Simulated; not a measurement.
# Cu on a Ga site in GaAs, part 3 of 4

Aim: make a Cu on a Ga site in a supercell of 16 atoms of GaAs, relax it, and find its formation energy, moment and surroundings.

unnamed code; DFT HSE06, scalar-relativistic, plane waves, PAW. Earlier steps stand in the parts before.

## (5) Reference: the perfect crystal in the supercell

The input, input.yaml:

```yaml
crystal:
  lattice:
    - [0.0, 5.6820934217, -5.6820934217]
    - [5.6820934217, 5.6820934217, 0.0]
    - [5.6820934217, 0.0, -5.6820934217]
  atoms:
    - { symbol: Ga, position: [0.0, 0.0, 0.5] }
    - { symbol: Ga, position: [0.0, 0.5, 0.5] }
    - { symbol: Ga, position: [0.5, 0.0, 0.5] }
    - { symbol: Ga, position: [0.5, 0.5, 0.5] }
    - { symbol: Ga, position: [0.0, 0.0, 1.0] }
    - { symbol: Ga, position: [0.0, 0.5, 1.0] }
    - { symbol: Ga, position: [0.5, 0.0, 1.0] }
    - { symbol: Ga, position: [0.5, 0.5, 1.0] }
    - { symbol: As, position: [0.125, 0.125, 0.125] }
    - { symbol: As, position: [0.125, 0.625, 0.125] }
    - { symbol: As, position: [0.625, 0.125, 0.125] }
    - { symbol: As, position: [0.625, 0.625, 0.125] }
    - { symbol: As, position: [0.125, 0.125, 0.625] }
    - { symbol: As, position: [0.125, 0.625, 0.625] }
    - { symbol: As, position: [0.625, 0.125, 0.625] }
    - { symbol: As, position: [0.625, 0.625, 0.625] }
basis:
  ecutwfc: 420
  xc_grid: 2
kpoints:
  mp_grid: { grid: [2, 2, 2], shift: [0.0, 0.0, 0.0] }
hamiltonian:
  xc: hse06
scf:
  occupations: { method: gaussian, width: 0.01 }
output:
  forces: true
  stress: true
  eigenvalues: true
  write_density: true
  write_potential: true
  elf: true
  volumetric_format: npy
```

Started as:

```
> dft run input.yaml --threads 8 --pin off --max-ram 20480MiB --backend cpu --events-out ev --progress --plain --runs-dir out
```

What it wrote:

```text
Warning: output.stress: scf.convergence.dr2_threshold = 1e-7 eV (the SCF's general default) is looser than the 1.6e-9 eV advised for a printed stress (1e-10 eV for each atom of the cell: 16). What an SCF threshold leaves in a stress goes as its square root, and in the free energy as the threshold itself, and one threshold admits the most on a small cell: of the crystals measured, under no hybrid functional and no lock of the moments, on runs that ended without the residual-converged pass, on stresses that held no estimate of that error, the worst erred by over 100 MPa in a component at 1e-7 eV an atom and by under 5 at 1e-10. Set scf.convergence.dr2_threshold to 1.6e-9 eV or tighter. The threshold is an SCF's pass mark: one that does not reach it within its budget of iterations ends unconverged, or closes short of it on a stop that the run arms, and scf.convergence.dr2_threshold's page says what that costs each kind of run
Warning: output.stress: scf.exx.energy_threshold = 1e-6 eV is looser than the 1.6e-7 eV advised for a stress under a hybrid functional (1e-8 eV for each atom of the cell: 16). Every SCF of the exchange loop can meet its threshold on dr2 while the loop round them stops early: no threshold on dr2 bounds what that leaves in the stress. Set scf.exx.energy_threshold to 1.6e-7 eV or tighter. The threshold is the loop's pass mark: a loop that does not reach it within its budget of cycles ends unconverged, and scf.exx.energy_threshold's page has the law
Warning: RAYON_NUM_THREADS=8 ignored (pool sized by the plan → 8); use --threads N
Engine: dft, x86_64-unknown-linux-gnu
Pseudopotentials: kind: paw
Pseudopotential: Ga, paw, valence charge 13, recommended cutoff 420 eV (normal), Ga.paw
Pseudopotential: As, paw, valence charge 15, recommended cutoff 420 eV (normal), As.paw
Functional definition: HSE06
  parameter a = 0.25
  parameter omega = 0.11/bohr
  exchange = pbe_x - a*pbe_x_sr(omega) + a*exact_x_sr(omega)
  correlation = pbe_c
Crystal: 16 atoms, lattice volume = 366.906 Å³
Basis set: ecut = 420 eV, 7239 PW (Γ), exchange–correlation on 108×108×108 points (8 copies of the dense FFT grid, shifted against one another)
Bands: 135, of which v1, the nominal top of the filled ones, is band 112 counted from 1 (111 counted from 0)
Symmetry: 192 space group operations
Space group: F-43m (ITA 216), of the structure as read, at distance tolerance 7.2e-5 Å
k-points: 3 of 8
Non-local potential: Ga, projectors of the file, l = 0: 2, l = 1: 2, l = 2: 3, l = 3: 1
Non-local potential: As, projectors of the file, l = 0: 2, l = 1: 2, l = 2: 3, l = 3: 1
PAW form: soft (Blöchl's): semilocal exchange-correlation on the pseudo side does not see the compensation charge
PAW frozen core: Ga, regenerated for the run's functional, and the local potential with it (the file was generated under x = pbe(κ = 0.804, μ = 0.2195149727645171), c = pbe(β = 0.06672455060314922))
PAW frozen core: As, regenerated for the run's functional, and the local potential with it (the file was generated under x = pbe(κ = 0.804, μ = 0.2195149727645171), c = pbe(β = 0.06672455060314922))
PAW one-centre angular grid: Ga, 590 points (default); XC on 64 Gauss nodes
PAW one-centre angular grid: As, 590 points (default); XC on 64 Gauss nodes
Initial density: superposition of atomic densities (neutral atoms: chi_scale 0, normalization atom), corrected by the library's trained network
Initial wavefunctions: pseudopotential atomic-orbital guess
Functional: x = pbe(κ = 0.804, μ = 0.2195149727645171), c = pbe(β = 0.06672455060314922), warm-up for x = pbe(κ = 0.804, μ = 0.2195149727645171) + 0.25 (exact − pbe) at short range (hse, ω = 0.20786987370883472 Å⁻¹), c = pbe(β = 0.06672455060314922); HSE06 as pw.x's `hse` composes it (authors' and Libxc's form: `xc: wpbeh`)
SCF iter   1: F=—  HF=-69117.392930 eV  |F-HF|=—  |Δ(HF+E_count)|=         —  Δρ=1.58e-3  dr2=3.80e-3  ethr=1.77e-3  ⟨swp⟩=6.7  Hψ=1552  notcnv=0
preconditioner: auto → none  [insulator: Δε(μ)=0.398 eV  Ē_g=14.562 eV  σ=0.010 eV  W_gap=1.00  n_scr=112 (ndim 8)  ℏωp=23.3 eV  f_vac=0.093  D(μ)=0.00/eV (n_scr^D=0)]
SCF iter   2: F=—  HF=-69117.394831 eV  |F-HF|=—  |Δ(HF+E_count)|=   1.90e-3  Δρ=6.24e-4  dr2=6.42e-4  ethr=1.69e-6  ⟨swp⟩=5.7  Hψ=1396  notcnv=0  defer=1
SCF iter   3: F=—  HF=-69117.395151 eV  |F-HF|=—  |Δ(HF+E_count)|=   3.20e-4  Δρ=2.18e-4  dr2=9.03e-5  ethr=2.87e-7  ⟨swp⟩=3.3  Hψ=864  notcnv=0  defer=1
iter 4 solved again at ethr=2.09e-9 eV; its pass at ethr=4.03e-8 eV (dr2=4.69e-6 eV) is discarded
SCF iter   4: F=-69117.395165 eV  HF=-69117.395161 eV  |F-HF|=3.87e-6  |Δ(HF+E_count)|=   1.05e-5  Δρ=5.14e-5  dr2=4.71e-6  ethr=2.09e-9  ⟨swp⟩=4.0  Hψ=1853  notcnv=0  defer=1
SCF 1 stopped early in 4 iterations: F = -69117.395165 eV  dr2 = 4.71e-6
Initial density: handed on by an earlier stage of this run
Initial wavefunctions: those handed on with the density
Functional: x = pbe(κ = 0.804, μ = 0.2195149727645171) + 0.25 (exact − pbe) at short range (hse, ω = 0.20786987370883472 Å⁻¹), c = pbe(β = 0.06672455060314922); HSE06 as pw.x's `hse` composes it (authors' and Libxc's form: `xc: wpbeh`)
Exchange kernel: α = 0.2500, screened, ω = 0.2079 Å⁻¹, Wigner–Seitz truncation, v(0) = 1027.5148 eV·Å³, q-mesh 2×2×2, nearest image of the exchange supercell L = 16.07 Å, pair-density grid 30×30×30, without the augmentation charges, whose exchange is taken in its separable form by FFT convolution over the k-point mesh (sized by the pseudopotential files, 45×45×45 at the most), smooth part of the exact exchange by density-matrix convolution
Frozen-core exchange: fock
SCF iter   1: F=—  HF=-69131.709796 eV  |F-HF|=—  |Δ(HF+E_count)|=         —  Δρ=1.28e-2  dr2=2.31e-1  ethr=2.10e-8  ⟨swp⟩=11.3  Hψ=2292  notcnv=0
preconditioner: auto → none  [insulator: Δε(μ)=1.250 eV  Ē_g=17.245 eV  σ=0.010 eV  W_gap=1.00  n_scr=112 (ndim 8)  ℏωp=23.3 eV  f_vac=0.095  D(μ)=0.00/eV (n_scr^D=0)]
SCF iter   2: F=—  HF=-69131.551741 eV  |F-HF|=—  |Δ(HF+E_count)|=   1.58e-1  Δρ=2.86e-3  dr2=1.86e-2  ethr=2.10e-8  ⟨swp⟩=5.0  Hψ=1886  notcnv=0
SCF iter   3: F=—  HF=-69131.624186 eV  |F-HF|=—  |Δ(HF+E_count)|=   7.24e-2  Δρ=3.13e-3  dr2=1.18e-2  ethr=2.10e-8  ⟨swp⟩=5.0  Hψ=1760  notcnv=0
SCF iter   4: F=—  HF=-69131.622932 eV  |F-HF|=—  |Δ(HF+E_count)|=   1.25e-3  Δρ=1.11e-3  dr2=1.90e-3  ethr=2.10e-8  ⟨swp⟩=4.0  Hψ=1476  notcnv=0
SCF iter   5: F=—  HF=-69131.623030 eV  |F-HF|=—  |Δ(HF+E_count)|=   9.84e-5  Δρ=3.97e-5  dr2=1.29e-4  ethr=2.10e-8  ⟨swp⟩=4.0  Hψ=1131  notcnv=0
SCF iter   6: F=—  HF=-69131.624691 eV  |F-HF|=—  |Δ(HF+E_count)|=   1.66e-3  Δρ=2.24e-4  dr2=7.63e-5  ethr=5.17e-9  ⟨swp⟩=5.0  Hψ=1395  notcnv=0
SCF iter   7: F=-69131.624630 eV  HF=-69131.624632 eV  |F-HF|=1.96e-6  |Δ(HF+E_count)|=   5.91e-5  Δρ=1.86e-5  dr2=1.91e-6  ethr=5.17e-9  ⟨swp⟩=4.3  Hψ=1102  notcnv=0
SCF 2 stopped early in 7 iterations: F = -69131.624630 eV  dr2 = 1.91e-6
hybrid outer 1: dexx = +8.605e-2 eV, tail = 5.24e-4 eV
Exchange kernel: α = 0.2500, screened, ω = 0.2079 Å⁻¹, Wigner–Seitz truncation, v(0) = 1027.5148 eV·Å³, q-mesh 2×2×2, nearest image of the exchange supercell L = 16.07 Å, pair-density grid 30×30×30, without the augmentation charges, whose exchange is taken in its separable form by FFT convolution over the k-point mesh (sized by the pseudopotential files, 45×45×45 at the most), smooth part of the exact exchange by density-matrix convolution
Frozen-core exchange: fock
SCF iter   1: F=—  HF=-69131.625224 eV  |F-HF|=—  |Δ(HF+E_count)|=         —  Δρ=6.98e-5  dr2=1.91e-5  ethr=1.17e-6  ⟨swp⟩=5.7  Hψ=888  notcnv=0
preconditioner: auto → none  [insulator: Δε(μ)=1.345 eV  Ē_g=17.075 eV  σ=0.010 eV  W_gap=1.00  n_scr=112 (ndim 8)  ℏωp=23.3 eV  f_vac=0.094  D(μ)=0.00/eV (n_scr^D=0)]
SCF iter   2: F=—  HF=-69131.625231 eV  |F-HF|=—  |Δ(HF+E_count)|=   6.93e-6  Δρ=3.07e-5  dr2=3.18e-6  ethr=6.51e-9  ⟨swp⟩=4.0  Hψ=1380  notcnv=0
SCF iter   3: F=—  HF=-69131.625239 eV  |F-HF|=—  |Δ(HF+E_count)|=   8.07e-6  Δρ=1.53e-5  dr2=1.10e-6  ethr=7.94e-10  ⟨swp⟩=4.7  Hψ=1135  notcnv=0
SCF iter   4: F=—  HF=-69131.625239 eV  |F-HF|=—  |Δ(HF+E_count)|=   2.60e-7  Δρ=2.04e-6  dr2=3.36e-8  ethr=4.23e-10  ⟨swp⟩=3.0  Hψ=839  notcnv=0
SCF iter   5: F=—  HF=-69131.625239 eV  |F-HF|=—  |Δ(HF+E_count)|=   8.80e-8  Δρ=1.10e-6  dr2=7.88e-9  ethr=6.54e-12  ⟨swp⟩=5.0  Hψ=1417  notcnv=0  defer=1
SCF iter   6: F=-69131.625239 eV  HF=-69131.625239 eV  |F-HF|=7.35e-9  |Δ(HF+E_count)|=   1.33e-8  Δρ=5.00e-7  dr2=2.25e-9  ethr=2.71e-12 (applied; sched 2.64e-12)  ⟨swp⟩=4.0  Hψ=1173  notcnv=0
SCF 3 converged in 6 iterations: F = -69131.625239 eV  dr2 = 2.25e-9
  Residual-converged pass: ⟨swp⟩=2.0  Hψ=459  notcnv=0  max |occ|·‖R‖ = 2.4e-6 eV (tolerance 2.4e-6 eV)  dr2=2.26e-9  dr2_onsite=1.10e-8  max |Δocc| = 0.0e0
hybrid outer 2: dexx = +1.021e-5 eV, tail = 2.98e-7 eV, Δε = 2.88e-3 eV (about 1.02e-4 eV left of the loop's levels)
Exchange kernel: α = 0.2500, screened, ω = 0.2079 Å⁻¹, Wigner–Seitz truncation, v(0) = 1027.5148 eV·Å³, q-mesh 2×2×2, nearest image of the exchange supercell L = 16.07 Å, pair-density grid 30×30×30, without the augmentation charges, whose exchange is taken in its separable form by FFT convolution over the k-point mesh (sized by the pseudopotential files, 45×45×45 at the most), smooth part of the exact exchange by density-matrix convolution
Frozen-core exchange: fock
SCF iter   1: F=—  HF=-69131.625239 eV  |F-HF|=—  |Δ(HF+E_count)|=         —  Δρ=2.53e-6  dr2=1.73e-8  ethr=6.65e-10  ⟨swp⟩=9.3  Hψ=940  notcnv=0
preconditioner: auto → none  [insulator: Δε(μ)=1.346 eV  Ē_g=17.074 eV  σ=0.010 eV  W_gap=1.00  n_scr=112 (ndim 8)  ℏωp=23.3 eV  f_vac=0.094  D(μ)=0.00/eV (n_scr^D=0)]
SCF iter   2: F=-69131.625239 eV  HF=-69131.625239 eV  |F-HF|=3.75e-9  |Δ(HF+E_count)|=   1.07e-8  Δρ=6.30e-7  dr2=1.88e-9  ethr=6.08e-12  ⟨swp⟩=4.0  Hψ=1166  notcnv=0
SCF 4 converged in 2 iterations: F = -69131.625239 eV  dr2 = 1.88e-9
  Residual-converged pass: ⟨swp⟩=2.0  Hψ=638  notcnv=0  max |occ|·‖R‖ = 2.4e-6 eV (tolerance 2.4e-6 eV)  dr2=1.87e-9  dr2_onsite=3.70e-9  max |Δocc| = 0.0e0
hybrid outer 3: dexx = +4.089e-9 eV, tail = 1.13e-8 eV, Δε = 8.20e-5 eV (about 3.06e-5 eV left of the loop's levels), ΔF = 1.22e-16 eV/Å (tail 6.27e-4)
hybrid SCF converged: 3 outer / 15 inner (+4 warm-up), last move |dexx| = 4.09e-9 eV, tail = 1.13e-8 eV
Stability not checked: this state was not tested for a lower state beside it, because the functional holds exact exchange (a hybrid, or Hartree-Fock), whose exchange loop this test does not read (fock_operator; see scf.lower_state_search)
Free energy (F): -69131.625239 eV
Frozen-core exchange: fock
Harris-Foulkes:  -69131.625239 eV  (|F-HF|=3.75e-9)
Internal energy: -69131.625239 eV  (E = F + TS)
E sigma→0 (E₀):  -69131.625239 eV
Fermi energy:    8.262410 eV
--- Per-component energies (eV) ---
  E_band       = -3130.195594
  E_kinetic    = 1741.340051
  E_local      = -31545.158264  (includes V_loc(G=0)·N_el)
  E_nonlocal   = -1954.757397
  E_hartree    = 15916.550057
  E_xc         = -953.062107
  E_vxc        = -877.609147  (∫ρ·V_xc dr)
  E_exx        = -874.932315  (= α·E_x^exact, valence–valence)
  E_paw        = -29974.482449  (= ΣΔE_a)
  E_vpaw       = -577.240492  (= ΣTr[D̂ρ^β])
  E_aug_tail   = -0.000884  (compensation charges beyond the density's cutoff)
  E_ewald      = -21481.937946
  E_core_change = -5.183982  (= ΣΔE_core)
  E_smearing   = -0.000000  (= −TS)
  E_closure    = -0.000001  (closes the sum)
  Σ components = -69131.625239   (vs F -69131.625239, Δ=0.00e0)
--- Forces (eV/Å), atoms counted from 1 ---
  atom   1  Ga     0.00000000    -0.00000000     0.00000000
  atom   2  Ga    -0.00000000     0.00000000    -0.00000000
  atom   3  Ga     0.00000000     0.00000000    -0.00000000
  atom   4  Ga     0.00000000     0.00000000     0.00000000
  atom   5  Ga     0.00000000    -0.00000000     0.00000000
  atom   6  Ga     0.00000000     0.00000000    -0.00000000
  atom   7  Ga     0.00000000     0.00000000    -0.00000000
  atom   8  Ga     0.00000000     0.00000000     0.00000000
  atom   9  As    -0.00000000    -0.00000000    -0.00000000
  atom  10  As    -0.00000000    -0.00000000     0.00000000
  atom  11  As    -0.00000000    -0.00000000    -0.00000000
  atom  12  As    -0.00000000    -0.00000000     0.00000000
  atom  13  As    -0.00000000    -0.00000000    -0.00000000
  atom  14  As    -0.00000000    -0.00000000    -0.00000000
  atom  15  As    -0.00000000    -0.00000000     0.00000000
  atom  16  As    -0.00000000    -0.00000000    -0.00000000
  max |Σ_I F_I| component: 1.17e-16 eV/Å
--- Stress (GPa, compression-positive) ---
        0.296475      -0.000000      -0.000000
        0.000000       0.296475      -0.000000
       -0.000000      -0.000000       0.296475
  P = ⅓ Tr σ = 0.2965 GPa (2.965 kbar)
--- Band table (eV) ---
  k-point 0: bands = ["-30.8750", "-30.8750", "-30.8750", "-30.8744", "-30.8744", "-30.8744", "-30.8741", "-30.8741", "-30.8741", "-30.8741", "-30.8737", "-30.8737", "-30.8737", "-30.8737", "-30.8737", "-30.8737", "-30.8737", "-30.8737", "-30.8729", "-30.8729", "-30.8729", "-30.8729", "-30.8729", "-30.8729", "-30.8638", "-30.8638", "-30.8638", "-30.8635", "-30.8635", "-30.8633", "-30.8633", "-30.8633", "-30.8633", "-30.8633", "-30.8633", "-30.8633", "-30.8633", "-30.8627", "-30.8627", "-30.8627", "-9.9136", "-9.9136", "-9.9136", "-9.8850", "-9.8850", "-9.8850", "-9.8850", "-9.8374", "-9.8374", "-9.8374", "-9.8199", "-9.8199", "-9.8199", "-9.8199", "-9.8199", "-9.8199", "-9.8199", "-9.8199", "-9.7956", "-9.7956", "-9.7956", "-9.7956", "-9.7956", "-9.7956", "-9.7803", "-9.7803", "-9.7803", "-9.7598", "-9.7598", "-9.7577", "-9.7577", "-9.7577", "-9.7577", "-9.7577", "-9.7577", "-9.7577", "-9.7577", "-9.7500", "-9.7500", "-9.7500", "-6.2249", "-4.3453", "-4.3453", "-4.3453", "-4.3453", "-3.5370", "-3.5370", "-3.5370", "0.2832", "0.2832", "0.2832", "0.4769", "0.4769", "0.4769", "0.4769", "4.7385", "4.7385", "4.7385", "4.7385", "4.7385", "4.7385", "6.3806", "6.3806", "6.3806", "6.3806", "6.3806", "6.3806", "6.3806", "6.3806", "7.5894", "7.5894", "7.5894", "8.9354", "9.3355", "9.3355", "9.3355", "9.3355", "9.6950", "9.6950", "9.6950", "9.9429", "9.9429", "9.9429", "12.1233", "12.1233", "12.1233", "13.0444", "13.0444", "13.0444", "13.0444", "13.0444", "13.0444", "13.0444", "13.0444", "16.1168"]
[... 2 lines left out ...]
```

Wall time 38 s (8 threads of Intel Xeon Platinum 8375C at 2.90GHz (Ice Lake), shared host); peak memory 3.2 GiB.

Density in a lattice plane of the grid's cell (edges 8.04 and 8.04 Å, at 0.000 of the third edge), which holds Ga.

Values in e/Å³, 12 rows by 12 columns:
```
 1.55  1.34  0.18  0.06  0.06  0.18  1.60  1.30  0.18  0.06  0.06  0.19
 0.21  0.38  0.21  0.06  0.02  0.06  0.21  0.38  0.21  0.06  0.02  0.06
 0.17  0.42  0.43  0.16  0.06  0.06  0.17  0.43  0.43  0.16  0.06  0.06
 0.22  0.43  0.78  0.43  0.21  0.18  0.22  0.43  0.77  0.43  0.21  0.18
 1.40  0.39  0.43  0.43  0.38  1.26  1.45  0.39  0.43  0.43  0.38  1.30
47.34  1.60  0.21  0.17  0.22  1.44 42.78  1.45  0.22  0.17  0.21  1.60
 1.40  1.29  0.18  0.06  0.06  0.18  1.44  1.26  0.18  0.06  0.06  0.18
 0.22  0.38  0.21  0.06  0.02  0.06  0.22  0.38  0.21  0.06  0.02  0.06
 0.17  0.42  0.43  0.16  0.06  0.06  0.17  0.43  0.43  0.16  0.06  0.06
 0.21  0.43  0.79  0.43  0.21  0.18  0.21  0.43  0.78  0.43  0.21  0.18
 1.55  0.39  0.43  0.42  0.38  1.29  1.60  0.39  0.43  0.42  0.38  1.34
52.75  1.55  0.21  0.17  0.22  1.40 47.34  1.40  0.22  0.17  0.21  1.55
```
Columns run along the first of these edges and rows up along the second, over one cell in 12 and 12 even steps from the bottom left corner. Atoms in the plane (fractional): Ga at (1.00, 0.50), Ga at (0.50, 0.50), Ga at (1.00, 0.00), Ga at (0.50, 0.00).

ELF in the same plane.

Ten even steps from ' ' (0.02) to '@' (0.78):
```
    ..::------------::..    ..::------------::..
::::::::::::      ..::::::::::::::::..    ..::::
++++++++++--..      ..==++++++++++--..      ..==
##@@@@@@%%**--      ..--##@@@@@@%%**--      ..--
##%%%%%%%%%%**--..  ..--**%%%%%%%%%%**--..  ..--
##%%%%######%%##==::::==##%%%%######%%##==::::==
++%%@@%%####%%@@**--::--++%%@@%%####%%@@##--::--
::==%%@@%%##%%@@##--::::::==%%@@%%##%%@@##--::::
  ..==%%@@%%%%@@##--..    ..--##@@%%%%@@##--..  
==  ::--**##**##**--..  ::  ..--**##**##**--::  
    ..::------------::..    ..::------------::..
::::::::::::..    ..::::::::::::::::..    ..::::
++++++++++--..      ..==++++++++++--..      ..==
##@@@@@@%%**--      ..--##@@@@@@%%**--      ..--
##%%%%%%%%%%**--..  ..--**%%%%%%%%%%**--..  ..--
##%%%%######%%##==::::==##%%%%######%%##==::::==
++%%@@%%####%%@@##--::::++%%@@%%####%%@@##--::::
::==%%@@%%##%%@@##--::::::==@@@@%%##%%@@##--::::
  ..--%%@@%%%%@@##--..    ..--%%@@%%%%@@##--..  
**  ..--**######**--..  ==  ..--**######**--..  
```
Columns run along the first of these edges and rows up along the second, over one cell in 24 and 20 even steps from the bottom left corner. Atoms in the plane (fractional): Ga at (1.00, 0.50), Ga at (0.50, 0.50), Ga at (1.00, 0.00), Ga at (0.50, 0.00).

Both are smooth fields of the valence electrons: close to the nuclei they are not physical.

Outside the cores ELF peaks at 0.82 on the As–Ga line, 1.1 Å from As.

The supercell's rows, in vectors of the relaxed cell: 0 -2 2; 0 0 2; -2 0 2.

## (6) Setting up the defect

The atom at (0.000, 0.000, 0.500) of the supercell is replaced. A small random displacement (spread 0.06 Å) lets the symmetry of the site break. Its neighbours are 4 As at 2.46 Å.

(Continued in part 4 of 4.)
